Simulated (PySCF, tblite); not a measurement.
# SO₂: changes of charge

What do calculations give for the changes of charge of SO₂ (`O=S=O`)?

Computed with tblite 0.8.0 and PySCF 2.14.0 and routines of our own; the level stands in each step. Atoms count from 0.

**The experiment to reproduce.**

In its ground state SO$_2$ is a bent molecule with two equivalent, short S–O bonds of multiple-bond character, whose motions are a symmetric stretch $\nu_1$, a bend $\nu_2$ and an antisymmetric stretch $\nu_3$.

For the ground state, FTIR absorption of 1000 µL/L SO$_2$ in SF$_6$ at about atmospheric pressure has its characteristic peak at $1360$ cm$^{-1}$ [2]. The source calls this the symmetrical stretch [2], but the position is that of $\nu_3$; $\nu_1$ lies well below it. The monomer in its stable site in solid argon at 10 K has $\nu_3$ at $1355.0$ cm$^{-1}$ [3], and the small difference may come from the matrix.

Most of the values here are for the excited $\tilde{C}\,^1B_2$ state. Its 0–0 origin, from rotationally resolved UV spectra of earlier work, is $42573.450 \pm 0.004$ cm$^{-1}$ (uncertainties for this state are $2\sigma$) [1]. This origin includes the change in zero-point energy, which puts it roughly 700 cm$^{-1}$ below the difference between the potential minima. The same earlier work gives $\nu_2 = 377.483 \pm 0.004$ cm$^{-1}$, and a Coriolis-deperturbed fit based on earlier data gives $\nu_1 = 960.047 \pm 0.019$ cm$^{-1}$ [1].

IR-UV double resonance fluorescence in a supersonic jet places the $\nu_3$ fundamental at $212.576 \pm 0.006$ cm$^{-1}$ and the deperturbed levels $(0,0,3)$ and $(0,0,5)$ at $890.943 \pm 0.011$ and $1595.795 \pm 0.013$ cm$^{-1}$ [1]. The step from one to three quanta is thus 678 cm$^{-1}$, more than three times the fundamental, so no harmonic ladder describes this mode. Combination levels include $(0,1,1)$ at $582.196 \pm 0.010$ cm$^{-1}$, also deperturbed, and $(1,0,1)$ at $1261.311 \pm 0.007$ cm$^{-1}$ [1].

The effective rotational constants of the $\tilde{C}$ zero-point level, again from earlier work, are $A = 1.15050 \pm 0.00009$, $B = 0.34751 \pm 0.00005$ and $C = 0.26537 \pm 0.00004$ cm$^{-1}$ [1]. With one quantum of $\nu_3$ they become $1.1474 \pm 0.0016$, $0.3444 \pm 0.0005$ and $0.2614 \pm 0.0004$ cm$^{-1}$ [1].

In the absorption band between 190 and 220 nm, trace SO$_2$ in SF$_6$ has a peak at $205.79$ nm, located from the common zero of first-derivative spectra taken with an excimer lamp [4]. It is a single vibronic feature and not a vertical excitation energy.

Double ionisation of an effusive jet by $40.81$ eV photons, followed by electron and ion coincidences, yields O$_2^+$ + S$^+$ with an onset at about $35.3$ eV and peak intensity at about $36.2$ eV [5]. The channel arises from dication states in the region of $^3B_1$, $^1B_1$ and $^1B_2$, and its onset is well above the thermodynamic threshold for ground-state products [5].

Sources

[1] "Observation of b$_2$ symmetry vibrational levels of the SO$_2$ $\tilde{\mbox{C}}$ $^1$B$_2$ state: Vibrational level staggering, Coriolis interactions, and rotation-vibration constants" (2016, arXiv:1604.06817)
[2] "Electrochemical and Infrared Absorption Spectroscopy Detection of SF6 Decomposition Products" (2017, doi:10.3390/s17112627)
[3] "Structure and IR Spectroscopic Properties of HNCO Complexes with SO2 Isolated in Solid Argon" (2021, doi:10.3390/molecules26216441)
[4] "Application of Excimer Lamp in Quantitative Detection of SF6 Decomposition Component SO2" (2021, doi:10.3390/s21248165)
[5] "Abiotic molecular oxygen production -- ionic pathway from sulphur dioxide" (2021, arXiv:2108.12672)

The values used for the comparison:

A printed reference work, monograph reports, for the gas of O2S: ionisation energy 12.5 eV (vertical).

From NIST CCCBDB values in ase.data.cccbdb_ip, for the gas of O2S: ionisation energy 12.35 eV (adiabatic).

The results are compared with them further down.

### Step 1. The system as given

3 atoms, charge 0, multiplicity 1; geometry from: start built from the parent or by distance geometry.

### Step 2. Relaxing the molecule with GFN2-xTB

What the job is given:

```
{"job": {"kind": "relax", "xc": "GFN2-xTB", "basis": "xTB"}, "charge": 0, "multiplicity": 1}
O     -1.320000     0.056400    -0.005300
S     -0.011100     0.005300    -0.023000
O      1.354000    -0.066700     0.003200
```

Command:

```
OMP_NUM_THREADS=1 python redox_run.py task.json out
```

The driver reads the jobs from task.json and runs them one after another.

The program printed:

```text
step      E/eV     max force
  0    -305.32014   13.927
  1    -306.30228    7.046
  2    -306.60477    2.812
  3    -306.83182    3.492
  4    -307.94387   11.792
  5    -308.77020   10.536
  6    -309.00322    4.812
  7    -309.23323    2.881
  8    -309.31792    1.034
  9    -309.32445    0.309
 10    -309.32508    0.013
 11    -309.32508    0.001
```

Relaxation path:

| step | energy from step 0 (eV) | largest force (eV/Å) |
| --- | --- | --- |
| 0 | 0.0000 | 13.9268 |
| 1 | -0.9821 | 7.0463 |
| 2 | -1.2846 | 2.8119 |
| 3 | -1.5117 | 3.4922 |
| 4 | -2.6237 | 11.7924 |
| 5 | -3.4501 | 10.5359 |
| 6 | -3.6831 | 4.8117 |
| 7 | -3.9131 | 2.8807 |
| 8 | -3.9978 | 1.0336 |
| 9 | -4.0043 | 0.3086 |
| 10 | -4.0049 | 0.0127 |
| 11 | -4.0049 | 0.0014 |

Distances of close pairs at the start and the end, largest changes first:

| bond | before (Å) | after (Å) | change (Å) |
| --- | --- | --- | --- |
| O0–S1 | 1.310 | 1.434 | +0.124 |
| S1–O2 | 1.367 | 1.434 | +0.067 |

The end geometry stands in the next job.

### Step 3. Harmonic vibrations with GFN2-xTB

What the job is given:

```
{"job": {"kind": "ir", "xc": "GFN2-xTB", "basis": "xTB"}, "charge": 0, "multiplicity": 1}
O     -1.198073    -0.072718     0.291210
S     -0.013836     0.193043    -0.472884
O      1.234870    -0.125401     0.156568
```

The program printed:

```text
mode    cm-1     km/mol
  1     496.6     76.49
  2    1166.4     87.88
  3    1262.1    467.53
ZPE 17.496  H(298)-E 28.091  G(298)-E -46.039 kJ/mol  S 248.63 J/(mol K)
```

Which atoms move in the most intense modes:

| cm⁻¹ | km/mol | atoms |
| --- | --- | --- |
| 497 | 76.5 | O0 37 %, O2 37 %, S1 27 % |
| 1166 | 87.9 | O0 38 %, O2 38 %, S1 23 % |
| 1262 | 467.5 | S1 42 %, O2 29 %, O0 29 % |

### Step 4. Geometry optimisation at PBE0-D3(BJ)/ma-def2-SVP

What the job is given:

```
{"job": {"xc": "PBE0", "basis": "ma-def2-SVP", "d3": "d3bj", "grid": 1, "kind": "geom"}, "charge": 0, "multiplicity": 1}
O     -1.198073    -0.072718     0.291210
S     -0.013836     0.193043    -0.472884
O      1.234870    -0.125401     0.156568
```

The program printed:

```text
step   0  E = -548.06241682  max force = 0.030038
step   1  E = -548.06393979  max force = 0.003572
step   2  E = -548.06396140  max force = 0.000448
step   3  E = -548.06396532  max force = 0.000541
step   4  E = -548.06397412  max force = 0.001526
step   5  E = -548.06398382  max force = 0.001019
step   6  E = -548.06399892  max force = 0.000865
step   7  E = -548.06400007  max force = 0.000672
step   8  E = -548.06400043  max force = 0.000064
optimisation converged
```

It took 5.5 s on 1 thread of Arm Neoverse V1, shared host.

Along the way:

| step | energy from step 0 (eV) | largest force component (eV/Å) |
| --- | --- | --- |
| 0 | 0.0000 | 1.5446 |
| 1 | -0.0414 | 0.1837 |
| 2 | -0.0420 | 0.0230 |
| 3 | -0.0421 | 0.0278 |
| 4 | -0.0424 | 0.0785 |
| 5 | -0.0426 | 0.0524 |
| 6 | -0.0431 | 0.0445 |
| 7 | -0.0431 | 0.0346 |
| 8 | -0.0431 | 0.0033 |

Distances of close pairs at the start and the end, largest changes first:

```
 bond  before (Å)  after (Å)  change (Å)
S1–O2       1.434      1.456      +0.022
O0–S1       1.434      1.456      +0.022
```

The end geometry stands in the next job.

```csv
at the end point,value
point group (found at 0.08 Å tolerance),C2v
"rotational constants (GHz, main isotopes)","56.213, 10.140, 8.591"
dipole moment (D),1.98
```

### Step 5. Harmonic vibrations (SO₂): PBE0-D3(BJ)/ma-def2-SVP

What the job is given:

```
{"job": {"xc": "PBE0", "basis": "ma-def2-SVP", "d3": "d3bj", "grid": 2, "kind": "hessian"}, "charge": 0, "multiplicity": 1}
O     -1.240359    -0.076614     0.229816
S      0.008113     0.148582    -0.484822
O      1.255978    -0.076623     0.230954
```

The program printed:

```text
coarse grid: 3800 points
cycle   1  E = -547.8201923569  dE =  7.815e-01  |g| = 9.244e-01  |ddm| = 2.356e+00
cycle   2  E = -547.3202018342  dE =  5.000e-01  |g| = 1.833e+00  |ddm| = 2.227e+00
cycle   3  E = -547.9968934446  dE = -6.767e-01  |g| = 3.966e-02  |ddm| = 1.536e+00
cycle   4  E = -547.9972184662  dE = -3.250e-04  |g| = 1.869e-02  |ddm| = 6.350e-02
cycle   5  E = -547.9972905970  dE = -7.213e-05  |g| = 2.736e-03  |ddm| = 1.647e-02
cycle   6  E = -547.9972919093  dE = -1.312e-06  |g| = 1.862e-03  |ddm| = 4.542e-03
final grid: 34168 points
cycle   7  E = -548.0639100716  dE = -2.165e-06  |g| = 8.186e-03  |ddm| = 2.409e-02
cycle   8  E = -548.0638471286  dE =  6.294e-05  |g| = 1.946e-02  |ddm| = 1.922e-02
cycle   9  E = -548.0639207508  dE = -7.362e-05  |g| = 3.545e-03  |ddm| = 1.516e-02
cycle  10  E = -548.0639230883  dE = -2.338e-06  |g| = 9.423e-04  |ddm| = 2.944e-03
cycle  11  E = -548.0639232776  dE = -1.893e-07  |g| = 3.886e-05  |ddm| = 8.995e-04
cycle  12  E = -548.0639232779  dE = -3.470e-10  |g| = 6.885e-06  |ddm| = 5.174e-05
cycle  13  E = -548.0639232779  dE = -1.569e-11  |g| = 1.518e-06  |ddm| = 1.463e-05
converged SCF energy = -548.0639232779

mode    cm-1
  1     518.5
  2    1182.2
  3    1357.9
ZPE 18.294  H(298)-E 28.834  G(298)-E -45.298 kJ/mol  S 248.64 J/(mol K)
```

Wall time 7.9 s (1 thread of Arm Neoverse V1, shared host); peak memory 0.65 GiB.

Zero-point energy 18.29 kJ/mol (xTB gave 17.50).

### Step 6. Single point (SO2): PBE0-D3(BJ)/ma-def2-TZVP

Geometry: PBE0-D3(BJ)/ma-def2-SVP.

What the job is given:

```
{"job": {"kind": "sp", "xc": "PBE0", "basis": "ma-def2-TZVP", "d3": "d3bj", "grid": 2}, "charge": 0, "multiplicity": 1}
O     -1.240359    -0.076614     0.229816
S      0.008113     0.148582    -0.484822
O      1.255978    -0.076623     0.230954
```

The program printed:

```text
coarse grid: 3800 points
cycle   1  E = -548.2278395840  dE =  7.595e-01  |g| = 9.856e-01  |ddm| = 1.778e+00
cycle   2  E = -547.6236319184  dE =  6.042e-01  |g| = 2.050e+00  |ddm| = 1.606e+00
cycle   3  E = -548.4098000150  dE = -7.862e-01  |g| = 4.342e-02  |ddm| = 1.115e+00
cycle   4  E = -548.4101385722  dE = -3.386e-04  |g| = 2.295e-02  |ddm| = 5.625e-02
cycle   5  E = -548.4102505601  dE = -1.120e-04  |g| = 3.097e-03  |ddm| = 1.506e-02
cycle   6  E = -548.4102522225  dE = -1.662e-06  |g| = 1.819e-03  |ddm| = 3.165e-03
final grid: 34168 points
cycle   7  E = -548.4133463400  dE = -7.760e-06  |g| = 8.265e-03  |ddm| = 1.518e-02
cycle   8  E = -548.4133004714  dE =  4.587e-05  |g| = 1.742e-02  |ddm| = 1.238e-02
cycle   9  E = -548.4133544504  dE = -5.398e-05  |g| = 3.823e-03  |ddm| = 9.991e-03
cycle  10  E = -548.4133568465  dE = -2.396e-06  |g| = 1.273e-03  |ddm| = 2.317e-03
cycle  11  E = -548.4133571389  dE = -2.924e-07  |g| = 7.045e-05  |ddm| = 6.882e-04
cycle  12  E = -548.4133571399  dE = -1.004e-09  |g| = 1.721e-05  |ddm| = 6.009e-05
converged SCF energy = -548.4133571399
```

Run time: 1.9 s. Hardware: 1 thread of Arm Neoverse V1, shared host.

The fields below are evaluated on a grid from the run's orbitals.

Frontier orbitals at PBE0/ma-def2-TZVP, with the share of their density that lies nearest to each atom:

| orbital | energy (eV) | lies on |
| --- | --- | --- |
| HOMO | -9.69 | O0, O2 about 34 % each; S1 32 % |
| LUMO | -3.71 | S1 55 %; O0, O2 about 23 % each |

ELF in a plane through or near 3 of the atoms.

Ten even steps from '0' (0.00) to '9' (0.98):
```
0000000000000000000000000000
0000000000000000000000000000
0000000000000000000000000000
0000000001100000011000000000
0000000123320000233210000000
0000002356641001466532100000
0000025678863002688765200000
0000146789874114789877410000
0000258875686336745888520000
0000368873487337715788630000
0000368887773333777988630000
0000257788763771578877520000
0000123443342222433443210000
0000001111268888621111000000
0000000000379999730000000000
0000000000379999730000000000
0000000000268998620000000000
0000000000024554200000000000
0000000000000000000000000000
0000000000000000000000000000
```
The map spans 7.7 Å across and 6.2 Å up, centred on the molecule. Atoms in the plane (x, y in Å): O0 (1.2, 0.2), S1 (0.0, -0.5), O2 (-1.2, 0.2).

On the surface of density 0.002 e/bohr³ the electrostatic potential runs from -0.88 V near O2 to 1.81 V near S1.

### Step 7. Single point (SO₂+ (doublet)): PBE0-D3(BJ)/ma-def2-TZVP

Geometry: PBE0-D3(BJ)/ma-def2-SVP, that of another charge or spin state.

What the job is given:

```
{"job": {"kind": "sp", "xc": "PBE0", "basis": "ma-def2-TZVP", "d3": "d3bj", "grid": 2}, "charge": 1, "multiplicity": 2}
O     -1.240359    -0.076614     0.229816
S      0.008113     0.148582    -0.484822
O      1.255978    -0.076623     0.230954
```

The program printed:

```text
final grid: 34168 points
cycle   1  E = -547.9559914070  dE = -4.547e-11  |g| = 1.445e-05  |ddm| = 1.555e-05
converged SCF energy = -547.9559914070
```

It took 5.8 s on 1 thread of Arm Neoverse V1, shared host.

### Step 8. Optimising the geometry with GFN2-xTB

This step treats SO₂+ (doublet), labelled `O=[S+]=O` (the label fixes atoms and charge, not where charge and spin sit).

What the job is given:

```
{"job": {"kind": "relax", "xc": "GFN2-xTB", "basis": "xTB"}, "charge": 1, "multiplicity": 2}
O     -1.224100    -0.082700     0.224500
S     -0.002600     0.157200    -0.507800
O      1.273400    -0.084200     0.234100
```

The program printed:

```text
step      E/eV     max force
  0    -293.09091    3.984
  1    -293.32980    0.765
  2    -293.34382    0.512
  3    -293.36629    0.385
  4    -293.36687    0.246
  5    -293.36724    0.003
```

Relaxation path:

```
step  energy from step 0 (eV)  largest force (eV/Å)
   0                   0.0000                3.9835
   1                  -0.2389                0.7652
   2                  -0.2529                0.5120
   3                  -0.2754                0.3854
   4                  -0.2760                0.2460
   5                  -0.2763                0.0032
```

Close pairs (by a distance rule), those that changed most:

```
 bond  before (Å)  after (Å)  change (Å)
S1–O2       1.496      1.409      -0.086
O0–S1       1.444      1.409      -0.035
```

The end geometry stands in the next job.

### Step 9. Harmonic vibrations with GFN2-xTB

What the job is given:

```
{"job": {"kind": "ir", "xc": "GFN2-xTB", "basis": "xTB"}, "charge": 1, "multiplicity": 2}
O     -1.244155    -0.069520     0.184038
S      0.015434     0.127537    -0.416858
O      1.275414    -0.067748     0.183662
```

The program printed:

```text
mode    cm-1     km/mol
  1     408.7     91.42
  2    1122.8     25.75
  3    1275.2    148.56
ZPE 16.788  H(298)-E 27.586  G(298)-E -48.252 kJ/mol  S 254.36 J/(mol K)
```

The strongest bands and the atoms that carry them (share of the mass-weighted mode):

```
cm⁻¹  km/mol                      atoms
 409    91.4  S1 34 %, O2 33 %, O0 33 %
1123    25.8  O0 42 %, O2 42 %, S1 16 %
1275   148.6  S1 44 %, O2 28 %, O0 28 %
```

### Step 10. Relaxing the molecule at PBE0-D3(BJ)/ma-def2-SVP

This step treats SO2+ (doublet), labelled `O=[S+]=O` (the label fixes atoms and charge, not where charge and spin sit).

What the job is given:

```
{"job": {"xc": "PBE0", "basis": "ma-def2-SVP", "d3": "d3bj", "grid": 1, "kind": "geom"}, "charge": 1, "multiplicity": 2}
O     -1.244155    -0.069520     0.184038
S      0.015434     0.127537    -0.416858
O      1.275414    -0.067748     0.183662
```

The program printed:

```text
step   0  E = -547.60543449  max force = 0.048389
step   1  E = -547.60912676  max force = 0.006641
step   2  E = -547.60921321  max force = 0.000900
step   3  E = -547.60921702  max force = 0.000123
optimisation converged
```

Run time: 3.9 s. Hardware: 1 thread of Arm Neoverse V1, shared host.

Along the way:

```
step  energy from step 0 (eV)  largest force component (eV/Å)
   0                   0.0000                          2.4883
   1                  -0.1005                          0.3415
   2                  -0.1028                          0.0463
   3                  -0.1029                          0.0063
```

Close pairs (by a distance rule), those that changed most:

```
 bond  before (Å)  after (Å)  change (Å)
S1–O2       1.409      1.442      +0.032
O0–S1       1.409      1.442      +0.032
```

The next job starts from the end point, and lists it.

| at the end point | value |
| --- | --- |
| point group (found at 0.08 Å tolerance) | C2v |
| rotational constants (GHz, main isotopes) | 88.776, 9.174, 8.314 |
| ⟨S²⟩ | 0.758 |

### Step 11. Harmonic vibrations (SO2+ (doublet), O=[S+]=O): PBE0-D3(BJ)/ma-def2-SVP

What the job is given:

```
{"job": {"xc": "PBE0", "basis": "ma-def2-SVP", "d3": "d3bj", "grid": 2, "kind": "hessian"}, "charge": 1, "multiplicity": 2}
O     -1.296865    -0.064627     0.175378
S      0.015076     0.115489    -0.394290
O      1.327741    -0.062141     0.174485
```

The program printed:

```text
coarse grid: 3800 points
cycle   1  E = -547.3484170330  dE =  1.304e+00  |g| = 6.257e-01  |ddm| = 1.715e+00
cycle   2  E = -546.8297553345  dE =  5.187e-01  |g| = 1.308e+00  |ddm| = 1.684e+00
cycle   3  E = -547.5399124375  dE = -7.102e-01  |g| = 7.023e-02  |ddm| = 1.062e+00
cycle   4  E = -547.5419817799  dE = -2.069e-03  |g| = 2.485e-02  |ddm| = 9.792e-02
cycle   5  E = -547.5422855951  dE = -3.038e-04  |g| = 3.660e-03  |ddm| = 2.328e-02
cycle   6  E = -547.5423116157  dE = -2.602e-05  |g| = 8.259e-04  |ddm| = 1.172e-02
cycle   7  E = -547.5423124710  dE = -8.553e-07  |g| = 1.420e-03  |ddm| = 2.793e-03
final grid: 34168 points
cycle   8  E = -547.6092780600  dE =  2.163e-07  |g| = 6.194e-03  |ddm| = 1.679e-02
cycle   9  E = -547.6091262308  dE =  1.518e-04  |g| = 2.013e-02  |ddm| = 1.766e-02
cycle  10  E = -547.6092913605  dE = -1.651e-04  |g| = 2.379e-03  |ddm| = 1.444e-02
cycle  11  E = -547.6092933364  dE = -1.976e-06  |g| = 7.723e-04  |ddm| = 1.994e-03
cycle  12  E = -547.6092936004  dE = -2.640e-07  |g| = 6.603e-05  |ddm| = 7.451e-04
cycle  13  E = -547.6092936085  dE = -8.155e-09  |g| = 2.870e-05  |ddm| = 1.464e-04
cycle  14  E = -547.6092936109  dE = -2.348e-09  |g| = 6.210e-06  |ddm| = 1.063e-04
cycle  15  E = -547.6092936110  dE = -1.226e-10  |g| = 1.965e-06  |ddm| = 2.474e-05
cycle  16  E = -547.6092936110  dE = -6.139e-12  |g| = 4.109e-07  |ddm| = 4.373e-06
converged SCF energy = -547.6092936110

mode    cm-1
  1     411.3
  2    1117.6
  3    1229.6
ZPE 16.499  H(298)-E 27.299  G(298)-E -48.572 kJ/mol  S 254.47 J/(mol K)
```


Zero-point energy 16.50 kJ/mol (xTB gave 16.79).

### Step 12. Single point (SO₂): PBE0-D3(BJ)/ma-def2-TZVP

Geometry: PBE0-D3(BJ)/ma-def2-SVP, that of another charge or spin state.

What the job is given:

```
{"job": {"kind": "sp", "xc": "PBE0", "basis": "ma-def2-TZVP", "d3": "d3bj", "grid": 2}, "charge": 0, "multiplicity": 1}
O     -1.296865    -0.064627     0.175378
S      0.015076     0.115489    -0.394290
O      1.327741    -0.062141     0.174485
```

The program printed:

```text
coarse grid: 3800 points
cycle   1  E = -548.2417536493  dE =  7.962e-01  |g| = 9.433e-01  |ddm| = 1.852e+00
cycle   2  E = -547.7684786114  dE =  4.733e-01  |g| = 1.864e+00  |ddm| = 1.459e+00
cycle   3  E = -548.4033182575  dE = -6.348e-01  |g| = 3.609e-02  |ddm| = 9.950e-01
cycle   4  E = -548.4035842776  dE = -2.660e-04  |g| = 1.813e-02  |ddm| = 5.291e-02
cycle   5  E = -548.4036531973  dE = -6.892e-05  |g| = 2.244e-03  |ddm| = 1.284e-02
cycle   6  E = -548.4036543257  dE = -1.128e-06  |g| = 3.263e-04  |ddm| = 2.087e-03
final grid: 34168 points
cycle   7  E = -548.4067204343  dE = -1.194e-05  |g| = 6.158e-03  |ddm| = 1.616e-02
cycle   8  E = -548.4067151292  dE =  5.305e-06  |g| = 7.916e-03  |ddm| = 6.848e-03
cycle   9  E = -548.4067246990  dE = -9.570e-06  |g| = 2.206e-03  |ddm| = 4.385e-03
cycle  10  E = -548.4067255442  dE = -8.452e-07  |g| = 1.163e-04  |ddm| = 1.396e-03
cycle  11  E = -548.4067255447  dE = -4.504e-10  |g| = 1.097e-04  |ddm| = 1.188e-04
cycle  12  E = -548.4067255468  dE = -2.145e-09  |g| = 2.963e-05  |ddm| = 6.733e-05
converged SCF energy = -548.4067255468
```

Run time: 1.1 s. Hardware: 1 thread of Arm Neoverse V1, shared host.

### Step 13. Single point (SO₂+ (doublet), O=[S+]=O): PBE0-D3(BJ)/ma-def2-TZVP

Geometry: PBE0-D3(BJ)/ma-def2-SVP.

What the job is given:

```
{"job": {"kind": "sp", "xc": "PBE0", "basis": "ma-def2-TZVP", "d3": "d3bj", "grid": 2}, "charge": 1, "multiplicity": 2}
O     -1.296865    -0.064627     0.175378
S      0.015076     0.115489    -0.394290
O      1.327741    -0.062141     0.174485
```

The program printed:

```text
final grid: 34168 points
cycle   1  E = -547.9463387174  dE = -2.158e-02  |g| = 2.379e-01  |ddm| = 3.982e-01
cycle   2  E = -547.9182446342  dE =  2.809e-02  |g| = 3.603e-01  |ddm| = 2.664e-01
cycle   3  E = -547.9610339011  dE = -4.279e-02  |g| = 8.806e-02  |ddm| = 2.069e-01
cycle   4  E = -547.9641023602  dE = -3.068e-03  |g| = 3.567e-03  |ddm| = 5.722e-02
cycle   5  E = -547.9641127621  dE = -1.040e-05  |g| = 2.313e-03  |ddm| = 5.180e-03
cycle   6  E = -547.9641115932  dE =  1.169e-06  |g| = 3.361e-03  |ddm| = 2.739e-03
cycle   7  E = -547.9641161322  dE = -4.539e-06  |g| = 5.471e-04  |ddm| = 1.850e-03
cycle   8  E = -547.9641163939  dE = -2.617e-07  |g| = 1.491e-04  |ddm| = 5.831e-04
cycle   9  E = -547.9641164470  dE = -5.305e-08  |g| = 5.151e-05  |ddm| = 3.362e-04
cycle  10  E = -547.9641164541  dE = -7.166e-09  |g| = 1.233e-05  |ddm| = 1.544e-04
converged SCF energy = -547.9641164541
```

It took 2.9 s on 1 thread of Arm Neoverse V1, shared host.

(Part 1 of 4 ends here.)
